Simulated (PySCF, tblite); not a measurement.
# C₃H₃ radical: changes of charge

What do calculations give for the changes of charge of C₃H₃ radical (`C#C[CH2]`)?

Programs: tblite 0.8.0 and PySCF 2.14.0, with routines of our own; each step states its level. All values are computed. Atoms count from 0.

**What was measured.**

Propargyl radical, C₃H₃: measured properties of the free and matrix-isolated molecule

Propargyl, H₂C–C≡CH, is a planar, resonance-stabilized radical whose unpaired electron is shared between the CH₂ carbon and the terminal acetylenic carbon. Its nearly linear carbon chain makes it a near-prolate top with one large and two small, nearly equal rotational constants.

For the gas-phase ground vibrational state, a combined fit to laboratory and interstellar rotational lines gives B = 9523.6746 ± 0.0041 MHz and C = 9206.8776 ± 0.0041 MHz (3σ) [1]. Earlier high-resolution infrared work gave A = 9.60847 ± 0.00018 cm⁻¹ and (B+C)/2 = 0.312386 ± 0.000012 cm⁻¹ (1σ), as quoted in [2]; the latter agrees with the rotational fit within its uncertainty.

The rotational fit also shows hyperfine coupling at both ends of the chain. The Fermi contact constants are −54.20 ± 0.12 MHz for the two equivalent methylenic hydrogens and −36.322 ± 0.025 MHz for the acetylenic one [1]. The dipolar components are T_aa = 17.400 ± 0.026 and T_bb = −17.220 ± 0.038 MHz for the acetylenic hydrogen, and T_aa = −14.122 ± 0.020 MHz for the methylenic ones (all 3σ) [1].

The dipole moment is small: Stark spectra in superfluid helium droplets, fitted with a rotational temperature of 0.37 K, give −0.150 ± 0.005 D, the magnitude being measured and the sign taken from ab initio calculation [2]. The equal magnitude adopted from earlier work in [1] appears to be the same determination.

The acetylenic C–H stretch has its band origin at 3322.292 ± 0.010 cm⁻¹ in the gas phase, quoted from earlier work, and at 3322.15 ± 0.01 cm⁻¹ in helium droplets [2]. In an argon matrix at 4 K, a band at 3309 cm⁻¹ is assigned to propargyl formed by pyrolysis of 2-cyclopentenone [4]; its lower position is probably a matrix shift. Earlier rare-gas matrix work also identified bands at 484 and 686 cm⁻¹ [2]. A harmonic calculation should place the C–H stretch roughly 130 cm⁻¹ above the observed fundamental.

The adiabatic ionization energy is 8.70 eV, from a strong band in the mass-selected threshold photoelectron spectrum of pyrolysis products, assigned with the help of a Franck–Condon simulation [3].

Sources

[1] "Detection of the propargyl radical at lambda 3 mm" (2021, arXiv:2112.05370)
[2] "Free Radicals in Superfluid Liquid Helium Nanodroplets: A Pyrolysis Source for the Production of Propargyl Radical" (2006, arXiv:physics/0608086)
[3] "Decomposition of Picolyl Radicals at High Temperature: A Mass Selective Threshold Photoelectron Spectroscopy Study" (2019, doi:10.1002/chem.201903937)
[4] "Thermal Decomposition of 2-Cyclopentenone" (2024, doi:10.1021/acs.jpca.4c05532)

The values used for the comparison:

A printed reference work, monograph reports, for the gas of C3H3: ionisation energy 8.6731 ± 0.0012 eV (adiabatic).

The runs below are set against these values where they give the same quantity.

## (1) The system as given

6 atoms, charge 0, multiplicity 2; geometry from: start built from the parent or by distance geometry.

## (2) Optimising the geometry with GFN2-xTB

The job: settings as JSON, then the geometry in Å.

```
{"job": {"kind": "relax", "xc": "GFN2-xTB", "basis": "xTB"}, "charge": 0, "multiplicity": 2}
C      1.492200    -0.203900     0.319300
C      0.283000     0.046200     0.251700
C     -1.137300     0.293700     0.210900
H      2.515500    -0.408800     0.347300
H     -1.424500     0.912700    -0.663700
H     -1.722700    -0.636100     0.264400
```

Launch:

```console
$ OMP_NUM_THREADS=1 python redox_run.py task.json out
```

One launch serves the whole session: the jobs run in the order shown.

Standard output:

```text
step      E/eV     max force
  0    -211.86623    3.315
  1    -212.02915    2.437
  2    -212.07754    4.661
  3    -212.20565    0.708
  4    -212.23594    0.529
  5    -212.27485    0.709
  6    -212.29293    0.545
  7    -212.30260    0.363
  8    -212.30727    0.381
  9    -212.31346    0.396
 10    -212.32059    0.407
 11    -212.32577    0.278
 12    -212.32790    0.112
 13    -212.32837    0.100
 14    -212.32906    0.113
 15    -212.33012    0.143
 16    -212.33113    0.095
 17    -212.33156    0.067
 18    -212.33175    0.041
 19    -212.33183    0.024
 20    -212.33186    0.020
 21    -212.33189    0.014
 22    -212.33190    0.010
 23    -212.33190    0.005
```

The steps of the relaxation:

| step | energy from step 0 (eV) | largest force (eV/Å) |
| --- | --- | --- |
| 0 | 0.0000 | 3.3155 |
| 1 | -0.1629 | 2.4368 |
| 2 | -0.2113 | 4.6609 |
| 3 | -0.3394 | 0.7079 |
| 4 | -0.3697 | 0.5291 |
| 5 | -0.4086 | 0.7090 |
| 6 | -0.4267 | 0.5451 |
| 7 | -0.4364 | 0.3626 |
| 8 | -0.4410 | 0.3806 |
| 9 | -0.4472 | 0.3955 |
| 10 | -0.4544 | 0.4069 |
| 11 | -0.4595 | 0.2776 |
| 12 | -0.4617 | 0.1123 |
| 13 | -0.4621 | 0.0998 |
| 14 | -0.4628 | 0.1128 |
| 15 | -0.4639 | 0.1430 |
| 16 | -0.4649 | 0.0945 |
| 17 | -0.4653 | 0.0669 |
| 18 | -0.4655 | 0.0413 |
| 19 | -0.4656 | 0.0242 |
| 20 | -0.4656 | 0.0196 |
| 21 | -0.4657 | 0.0140 |
| 22 | -0.4657 | 0.0103 |
| 23 | -0.4657 | 0.0052 |

Close pairs (by a distance rule), those that changed most:

| bond | before (Å) | after (Å) | change (Å) |
| --- | --- | --- | --- |
| C1–C2 | 1.442 | 1.352 | -0.090 |
| C2–H4 | 1.109 | 1.075 | -0.034 |
| C2–H5 | 1.100 | 1.075 | -0.025 |
| C0–C1 | 1.237 | 1.219 | -0.017 |
| C0–H3 | 1.044 | 1.048 | +0.004 |

The next job starts from the end point, and lists it.

## (3) Infrared spectrum with GFN2-xTB

The job: settings as JSON, then the geometry in Å.

```
{"job": {"kind": "ir", "xc": "GFN2-xTB", "basis": "xTB"}, "charge": 0, "multiplicity": 2}
C      1.472937    -0.201820     0.302429
C      0.274172    -0.035465     0.154121
C     -1.055533     0.146176    -0.008506
H      2.503519    -0.344141     0.430432
H     -1.430901     1.001621    -0.540175
H     -1.757949    -0.562391     0.391561
```

Standard output:

```text
mode    cm-1     km/mol
  1     288.3      0.02
  2     337.9      2.48
  3     485.9     25.45
  4     607.1     28.07
  5     656.1     33.35
  6     967.0      0.45
  7    1153.6      1.60
  8    1382.8      2.52
  9    2106.2      2.25
 10    3107.5      7.28
 11    3134.9     18.20
 12    3396.6      5.62
ZPE 105.415  H(298)-E 119.014  G(298)-E 42.484 kJ/mol  S 256.68 J/(mol K)
```

The strongest bands and the atoms that carry them (share of the mass-weighted mode):

| cm⁻¹ | km/mol | atoms |
| --- | --- | --- |
| 338 | 2.5 | C1 64 %, C0 23 % |
| 486 | 25.4 | H3 84 % |
| 607 | 28.1 | H3 83 %, C0 11 % |
| 656 | 33.4 | H4 37 %, H5 37 %, C2 23 % |
| 1383 | 2.5 | H5 36 %, H4 36 %, C2 25 % |
| 3108 | 7.3 | H5 49 %, H4 47 % |
| 3135 | 18.2 | H4 46 %, H5 44 %, C2 10 % |
| 3397 | 5.6 | H3 88 %, C0 12 % |

## (4) Optimising the geometry at PBE0-D3(BJ)/ma-def2-SVP

Settings changed since step 3:

```diff
@@ -1,2 +1,2 @@
-{"job": {"kind": "ir", "xc": "GFN2-xTB", "basis": "xTB"}, "charge": 0, "multiplicity": 2}
+{"job": {"xc": "PBE0", "basis": "ma-def2-SVP", "d3": "d3bj", "grid": 1, "kind": "geom"}, "charge": 0, "multiplicity": 2}
 C      1.472937    -0.201820     0.302429
```

Standard output:

```text
step   0  E = -115.77306212  max force = 0.021549
step   1  E = -115.77471324  max force = 0.003560
step   2  E = -115.77472262  max force = 0.000055
optimisation converged
```

Wall time 4.5 s (1 thread of Arm Neoverse V2, shared host).

Step by step:

| step | energy from step 0 (eV) | largest force component (eV/Å) |
| --- | --- | --- |
| 0 | 0.0000 | 1.1081 |
| 1 | -0.0449 | 0.1831 |
| 2 | -0.0452 | 0.0028 |

Distances of close pairs at the start and the end, largest changes first:

| bond | before (Å) | after (Å) | change (Å) |
| --- | --- | --- | --- |
| C0–H3 | 1.048 | 1.075 | +0.026 |
| C1–C2 | 1.352 | 1.370 | +0.019 |
| C2–H4 | 1.075 | 1.093 | +0.018 |
| C2–H5 | 1.075 | 1.093 | +0.018 |
| C0–C1 | 1.219 | 1.233 | +0.013 |

The final coordinates are the input of the step that follows.

| at the end point | value |
| --- | --- |
| point group (found at 0.08 Å tolerance) | C2v |
| rotational constants (GHz, main isotopes) | 284.6, 9.468, 9.163 |
| dipole moment (D) | 0.11 |
| ⟨S²⟩ | 0.780 |

## (5) Harmonic vibrations (C₃H₃ radical): PBE0-D3(BJ)/ma-def2-SVP

The job: settings as JSON, then the geometry in Å.

```
{"job": {"xc": "PBE0", "basis": "ma-def2-SVP", "d3": "d3bj", "grid": 2, "kind": "hessian"}, "charge": 0, "multiplicity": 2}
C      1.490226    -0.203836     0.304880
C      0.278116    -0.037382     0.155459
C     -1.069627     0.147430    -0.010447
H      2.546878    -0.349280     0.435446
H     -1.453376     1.016253    -0.551351
H     -1.787338    -0.570259     0.395153
```

Standard output:

```text
coarse grid: 5120 points
cycle   1  E = -115.7365225661  dE =  2.218e-01  |g| = 1.610e-01  |ddm| = 2.756e+00
cycle   2  E = -115.7417998333  dE = -5.277e-03  |g| = 1.438e-01  |ddm| = 6.444e-01
cycle   3  E = -115.7540733894  dE = -1.227e-02  |g| = 3.462e-02  |ddm| = 2.772e-01
cycle   4  E = -115.7547082881  dE = -6.349e-04  |g| = 2.006e-02  |ddm| = 5.682e-02
cycle   5  E = -115.7549561204  dE = -2.478e-04  |g| = 1.170e-02  |ddm| = 4.421e-02
cycle   6  E = -115.7550606883  dE = -1.046e-04  |g| = 4.693e-03  |ddm| = 1.863e-02
cycle   7  E = -115.7550971911  dE = -3.650e-05  |g| = 1.359e-03  |ddm| = 1.628e-02
cycle   8  E = -115.7551035942  dE = -6.403e-06  |g| = 6.281e-04  |ddm| = 7.401e-03
final grid: 49744 points
cycle   9  E = -115.7747209251  dE = -1.127e-05  |g| = 2.364e-03  |ddm| = 3.163e-02
cycle  10  E = -115.7747210124  dE = -8.736e-08  |g| = 2.620e-03  |ddm| = 7.969e-03
cycle  11  E = -115.7747245612  dE = -3.549e-06  |g| = 9.719e-04  |ddm| = 3.552e-03
cycle  12  E = -115.7747251403  dE = -5.791e-07  |g| = 2.166e-04  |ddm| = 1.332e-03
cycle  13  E = -115.7747253474  dE = -2.072e-07  |g| = 8.258e-05  |ddm| = 1.386e-03
cycle  14  E = -115.7747253767  dE = -2.926e-08  |g| = 5.298e-05  |ddm| = 6.365e-04
cycle  15  E = -115.7747253797  dE = -3.054e-09  |g| = 1.402e-05  |ddm| = 1.751e-04
cycle  16  E = -115.7747253800  dE = -2.657e-10  |g| = 2.843e-06  |ddm| = 5.133e-05
cycle  17  E = -115.7747253800  dE = -1.867e-11  |g| = 7.035e-07  |ddm| = 1.246e-05
converged SCF energy = -115.7747253800

mode    cm-1
  1     360.6
  2     422.5
  3     518.5
  4     666.1
  5     688.5
  6    1006.2
  7    1103.3
  8    1430.3
  9    2021.2
 10    3168.7
 11    3278.7
 12    3468.9
ZPE 108.462  H(298)-E 121.426  G(298)-E 45.948 kJ/mol  S 253.15 J/(mol K)
```

Run time: 48 s. Hardware: 1 thread of Arm Neoverse V2, shared host; peak memory 0.97 GiB.

Zero-point energy 108.46 kJ/mol (xTB gave 105.42).

## (6) Single point (C₃H₃ radical): wB97X-D3(BJ)/ma-def2-TZVP

Geometry: PBE0-D3(BJ)/ma-def2-SVP.

The job: settings as JSON, then the geometry in Å.

```
{"job": {"kind": "sp", "xc": "wB97X", "basis": "ma-def2-TZVP", "d3": "d3bj", "grid": 2}, "charge": 0, "multiplicity": 2}
C      1.490226    -0.203836     0.304880
C      0.278116    -0.037382     0.155459
C     -1.069627     0.147430    -0.010447
H      2.546878    -0.349280     0.435446
H     -1.453376     1.016253    -0.551351
H     -1.787338    -0.570259     0.395153
```

Standard output:

```text
coarse grid: 5120 points
cycle   1  E = -116.0833261441  dE =  2.883e-01  |g| = 1.495e-01  |ddm| = 1.529e+00
cycle   2  E = -116.0969373087  dE = -1.361e-02  |g| = 7.631e-02  |ddm| = 2.889e-01
cycle   3  E = -116.1001644471  dE = -3.227e-03  |g| = 3.107e-02  |ddm| = 1.049e-01
cycle   4  E = -116.1009972020  dE = -8.328e-04  |g| = 1.078e-02  |ddm| = 4.608e-02
cycle   5  E = -116.1011612374  dE = -1.640e-04  |g| = 7.591e-03  |ddm| = 1.860e-02
cycle   6  E = -116.1012355247  dE = -7.429e-05  |g| = 3.210e-03  |ddm| = 1.049e-02
cycle   7  E = -116.1012582920  dE = -2.277e-05  |g| = 1.284e-03  |ddm| = 6.438e-03
cycle   8  E = -116.1012632053  dE = -4.913e-06  |g| = 7.156e-04  |ddm| = 2.963e-03
final grid: 49744 points
cycle   9  E = -116.0929421222  dE = -1.898e-05  |g| = 1.168e-03  |ddm| = 5.997e-02
cycle  10  E = -116.0929437724  dE = -1.650e-06  |g| = 6.864e-04  |ddm| = 3.115e-03
cycle  11  E = -116.0929444253  dE = -6.529e-07  |g| = 4.607e-04  |ddm| = 9.232e-04
cycle  12  E = -116.0929449794  dE = -5.542e-07  |g| = 3.271e-04  |ddm| = 8.091e-04
cycle  13  E = -116.0929453061  dE = -3.267e-07  |g| = 1.682e-04  |ddm| = 7.384e-04
cycle  14  E = -116.0929454451  dE = -1.389e-07  |g| = 4.583e-05  |ddm| = 7.541e-04
cycle  15  E = -116.0929454490  dE = -3.909e-09  |g| = 1.805e-05  |ddm| = 1.096e-04
converged SCF energy = -116.0929454490
```

Wall time 4.7 s (1 thread of Arm Neoverse V2, shared host).

## (7) Single point (C3H3+): wB97X-D3(BJ)/ma-def2-TZVP

Geometry: PBE0-D3(BJ)/ma-def2-SVP, that of another charge or spin state.

The job: settings as JSON, then the geometry in Å.

```
{"job": {"kind": "sp", "xc": "wB97X", "basis": "ma-def2-TZVP", "d3": "d3bj", "grid": 2}, "charge": 1, "multiplicity": 1}
C      1.490226    -0.203836     0.304880
C      0.278116    -0.037382     0.155459
C     -1.069627     0.147430    -0.010447
H      2.546878    -0.349280     0.435446
H     -1.453376     1.016253    -0.551351
H     -1.787338    -0.570259     0.395153
```

Standard output:

```text
coarse grid: 5120 points
cycle   1  E = -115.7362078304  dE =  6.354e-01  |g| = 3.573e-01  |ddm| = 2.129e+00
cycle   2  E = -115.7645138223  dE = -2.831e-02  |g| = 2.634e-01  |ddm| = 5.501e-01
cycle   3  E = -115.7792056841  dE = -1.469e-02  |g| = 7.785e-02  |ddm| = 3.008e-01
cycle   4  E = -115.7806356548  dE = -1.430e-03  |g| = 3.240e-02  |ddm| = 9.331e-02
cycle   5  E = -115.7809079052  dE = -2.723e-04  |g| = 9.714e-03  |ddm| = 6.815e-02
cycle   6  E = -115.7809369841  dE = -2.908e-05  |g| = 2.180e-03  |ddm| = 1.426e-02
cycle   7  E = -115.7809426922  dE = -5.708e-06  |g| = 9.125e-04  |ddm| = 6.201e-03
final grid: 49744 points
cycle   8  E = -115.7722875380  dE = -1.862e-05  |g| = 1.629e-03  |ddm| = 7.851e-02
cycle   9  E = -115.7722884343  dE = -8.963e-07  |g| = 1.147e-03  |ddm| = 3.637e-03
cycle  10  E = -115.7722887769  dE = -3.425e-07  |g| = 3.256e-04  |ddm| = 9.902e-04
cycle  11  E = -115.7722888815  dE = -1.046e-07  |g| = 2.693e-04  |ddm| = 6.166e-04
cycle  12  E = -115.7722889215  dE = -4.000e-08  |g| = 1.116e-04  |ddm| = 3.594e-04
cycle  13  E = -115.7722889323  dE = -1.079e-08  |g| = 3.754e-05  |ddm| = 2.062e-04
cycle  14  E = -115.7722889335  dE = -1.240e-09  |g| = 4.588e-06  |ddm| = 9.007e-05
converged SCF energy = -115.7722889335
```

Run time: 2.2 s. Hardware: 1 thread of Arm Neoverse V2, shared host.

## (8) Optimising the geometry with GFN2-xTB

This step treats C₃H₃+, `[CH+]=C=C`.

The job: settings as JSON, then the geometry in Å.

```
{"job": {"kind": "relax", "xc": "GFN2-xTB", "basis": "xTB"}, "charge": 1, "multiplicity": 1}
C      1.506500    -0.210000     0.299600
C      0.267400    -0.028700     0.132400
C     -1.052200     0.139800    -0.007300
H      2.544400    -0.334700     0.414800
H     -1.456600     1.012400    -0.540000
H     -1.798300    -0.572000     0.386400
```

Standard output:

```text
step      E/eV     max force
  0    -199.06001    3.222
  1    -198.96102    6.088
  2    -199.10891    0.362
  3    -199.11254    0.212
  4    -199.11655    0.205
  5    -199.11719    0.106
  6    -199.11799    0.086
  7    -199.11839    0.096
  8    -199.11853    0.041
  9    -199.11856    0.018
 10    -199.11857    0.022
 11    -199.11859    0.022
 12    -199.11860    0.011
 13    -199.11860    0.006
```

Step by step: (the energy doesn't fall at every step)

| step | energy from step 0 (eV) | largest force (eV/Å) |
| --- | --- | --- |
| 0 | 0.0000 | 3.2223 |
| 1 | 0.0990 | 6.0875 |
| 2 | -0.0489 | 0.3622 |
| 3 | -0.0525 | 0.2119 |
| 4 | -0.0565 | 0.2053 |
| 5 | -0.0572 | 0.1064 |
| 6 | -0.0580 | 0.0857 |
| 7 | -0.0584 | 0.0960 |
| 8 | -0.0585 | 0.0407 |
| 9 | -0.0585 | 0.0181 |
| 10 | -0.0586 | 0.0221 |
| 11 | -0.0586 | 0.0225 |
| 12 | -0.0586 | 0.0112 |
| 13 | -0.0586 | 0.0061 |

Distances of close pairs at the start and the end, largest changes first:

| bond | before (Å) | after (Å) | change (Å) |
| --- | --- | --- | --- |
| C0–C1 | 1.263 | 1.231 | -0.033 |
| C0–H3 | 1.052 | 1.066 | +0.014 |
| C2–H5 | 1.104 | 1.090 | -0.014 |
| C2–H4 | 1.099 | 1.090 | -0.009 |
| C1–C2 | 1.338 | 1.336 | -0.002 |

The next job starts from the end point, and lists it.

## (9) Vibrational analysis with GFN2-xTB

The job: settings as JSON, then the geometry in Å.

```
{"job": {"kind": "ir", "xc": "GFN2-xTB", "basis": "xTB"}, "charge": 1, "multiplicity": 1}
C      1.475498    -0.198645     0.288702
C      0.264045    -0.036690     0.144173
C     -1.050592     0.142263    -0.010427
H      2.524887    -0.336435     0.414371
H     -1.436880     1.012924    -0.540330
H     -1.765833    -0.576511     0.389503
```

Standard output:

```text
mode    cm-1     km/mol
  1     319.7     32.92
  2     321.8      6.06
  3     623.1     97.88
  4     707.6     13.04
  5     902.2      2.13
  6     926.8     24.70
  7    1148.3     29.25
  8    1306.7     29.57
  9    2100.3    155.25
 10    2968.5    123.86
 11    2988.2    102.38
 12    3205.6    235.79
ZPE 104.785  H(298)-E 117.802  G(298)-E 43.855 kJ/mol  S 248.02 J/(mol K)
```

The strongest bands and the atoms that carry them (share of the mass-weighted mode):

| cm⁻¹ | km/mol | atoms |
| --- | --- | --- |
| 320 | 32.9 | C1 60 %, H3 16 % |
| 623 | 97.9 | H3 82 %, C0 13 % |
| 1148 | 29.2 | H4 29 %, H5 28 %, C0 21 %, C2 17 % |
| 1307 | 29.6 | C2 44 %, H4 21 %, H5 21 %, C0 11 % |
| 2100 | 155.2 | C1 64 %, C0 25 % |
| 2968 | 123.9 | H5 49 %, H4 47 % |
| 2988 | 102.4 | H4 46 %, H5 44 %, C2 10 % |
| 3206 | 235.8 | H3 87 %, C0 13 % |

## (10) Optimising the geometry at PBE0-D3(BJ)/ma-def2-SVP

This step treats C3H3+, `[CH+]=C=C`.

Settings changed since step 9:

```diff
@@ -1,2 +1,2 @@
-{"job": {"kind": "ir", "xc": "GFN2-xTB", "basis": "xTB"}, "charge": 1, "multiplicity": 1}
+{"job": {"xc": "PBE0", "basis": "ma-def2-SVP", "d3": "d3bj", "grid": 1, "kind": "geom"}, "charge": 1, "multiplicity": 1}
 C      1.475498    -0.198645     0.288702
```

Standard output:

```text
step   0  E = -115.45050955  max force = 0.016394
step   1  E = -115.45118349  max force = 0.003841
step   2  E = -115.45119383  max force = 0.000087
optimisation converged
```

Run time: 2.5 s. Hardware: 1 thread of Arm Neoverse V2, shared host.

The steps of the relaxation:

| step | energy from step 0 (eV) | largest force component (eV/Å) |
| --- | --- | --- |
| 0 | 0.0000 | 0.8430 |
| 1 | -0.0183 | 0.1975 |
| 2 | -0.0186 | 0.0045 |

Distances of close pairs at the start and the end, largest changes first:

| bond | before (Å) | after (Å) | change (Å) |
| --- | --- | --- | --- |
| C0–H3 | 1.066 | 1.087 | +0.022 |
| C1–C2 | 1.336 | 1.348 | +0.012 |
| C2–H4 | 1.090 | 1.101 | +0.011 |
| C2–H5 | 1.090 | 1.101 | +0.011 |
| C0–C1 | 1.231 | 1.235 | +0.005 |

The end geometry stands in the next job.

| at the end point | value |
| --- | --- |
| point group (found at 0.08 Å tolerance) | C2v |
| rotational constants (GHz, main isotopes) | 279.6, 9.593, 9.275 |

## (11) Harmonic vibrations (C₃H₃+, [CH+]=C=C): PBE0-D3(BJ)/ma-def2-SVP

The job: settings as JSON, then the geometry in Å.

```
{"job": {"xc": "PBE0", "basis": "ma-def2-SVP", "d3": "d3bj", "grid": 2, "kind": "hessian"}, "charge": 1, "multiplicity": 1}
C      1.481393    -0.197974     0.291440
C      0.265627    -0.034835     0.145945
C     -1.060649     0.143914    -0.012434
H      2.551700    -0.341290     0.419562
H     -1.449173     1.023070    -0.549980
H     -1.778858    -0.585823     0.393106
```

Standard output:

```text
coarse grid: 5120 points
cycle   1  E = -115.4126752203  dE =  5.582e-01  |g| = 2.421e-01  |ddm| = 3.977e+00
cycle   2  E = -115.4002441923  dE =  1.243e-02  |g| = 3.397e-01  |ddm| = 8.878e-01
cycle   3  E = -115.4278703939  dE = -2.763e-02  |g| = 1.107e-01  |ddm| = 3.711e-01
cycle   4  E = -115.4309325031  dE = -3.062e-03  |g| = 5.248e-02  |ddm| = 1.997e-01
cycle   5  E = -115.4316483668  dE = -7.159e-04  |g| = 9.917e-03  |ddm| = 6.073e-02
cycle   6  E = -115.4316769569  dE = -2.859e-05  |g| = 9.509e-04  |ddm| = 1.886e-02
cycle   7  E = -115.4316772859  dE = -3.290e-07  |g| = 1.341e-04  |ddm| = 2.034e-03
final grid: 49744 points
cycle   8  E = -115.4511947114  dE = -9.903e-06  |g| = 2.682e-03  |ddm| = 3.584e-02
cycle   9  E = -115.4511958111  dE = -1.100e-06  |g| = 1.993e-03  |ddm| = 1.044e-02
cycle  10  E = -115.4511968342  dE = -1.023e-06  |g| = 5.764e-04  |ddm| = 3.683e-03
cycle  11  E = -115.4511969347  dE = -1.004e-07  |g| = 1.071e-04  |ddm| = 7.399e-04
cycle  12  E = -115.4511969377  dE = -3.021e-09  |g| = 4.017e-05  |ddm| = 1.346e-04
cycle  13  E = -115.4511969381  dE = -4.016e-10  |g| = 6.595e-06  |ddm| = 4.360e-05
cycle  14  E = -115.4511969381  dE = -2.024e-11  |g| = 1.386e-06  |ddm| = 1.387e-05
converged SCF energy = -115.4511969381

mode    cm-1
  1     295.8
  2     327.8
  3     660.1
  4     920.1
  5    1005.0
  6    1110.9
  7    1158.5
  8    1444.8
  9    2157.0
 10    3122.3
 11    3239.1
 12    3370.2
ZPE 112.518  H(298)-E 125.264  G(298)-E 51.564 kJ/mol  S 247.19 J/(mol K)
```

It took 23 s on 1 thread of Arm Neoverse V2, shared host; peak memory 0.98 GiB.

Zero-point energy 112.52 kJ/mol (xTB gave 104.78).

(Continued in part 2 of 3.)
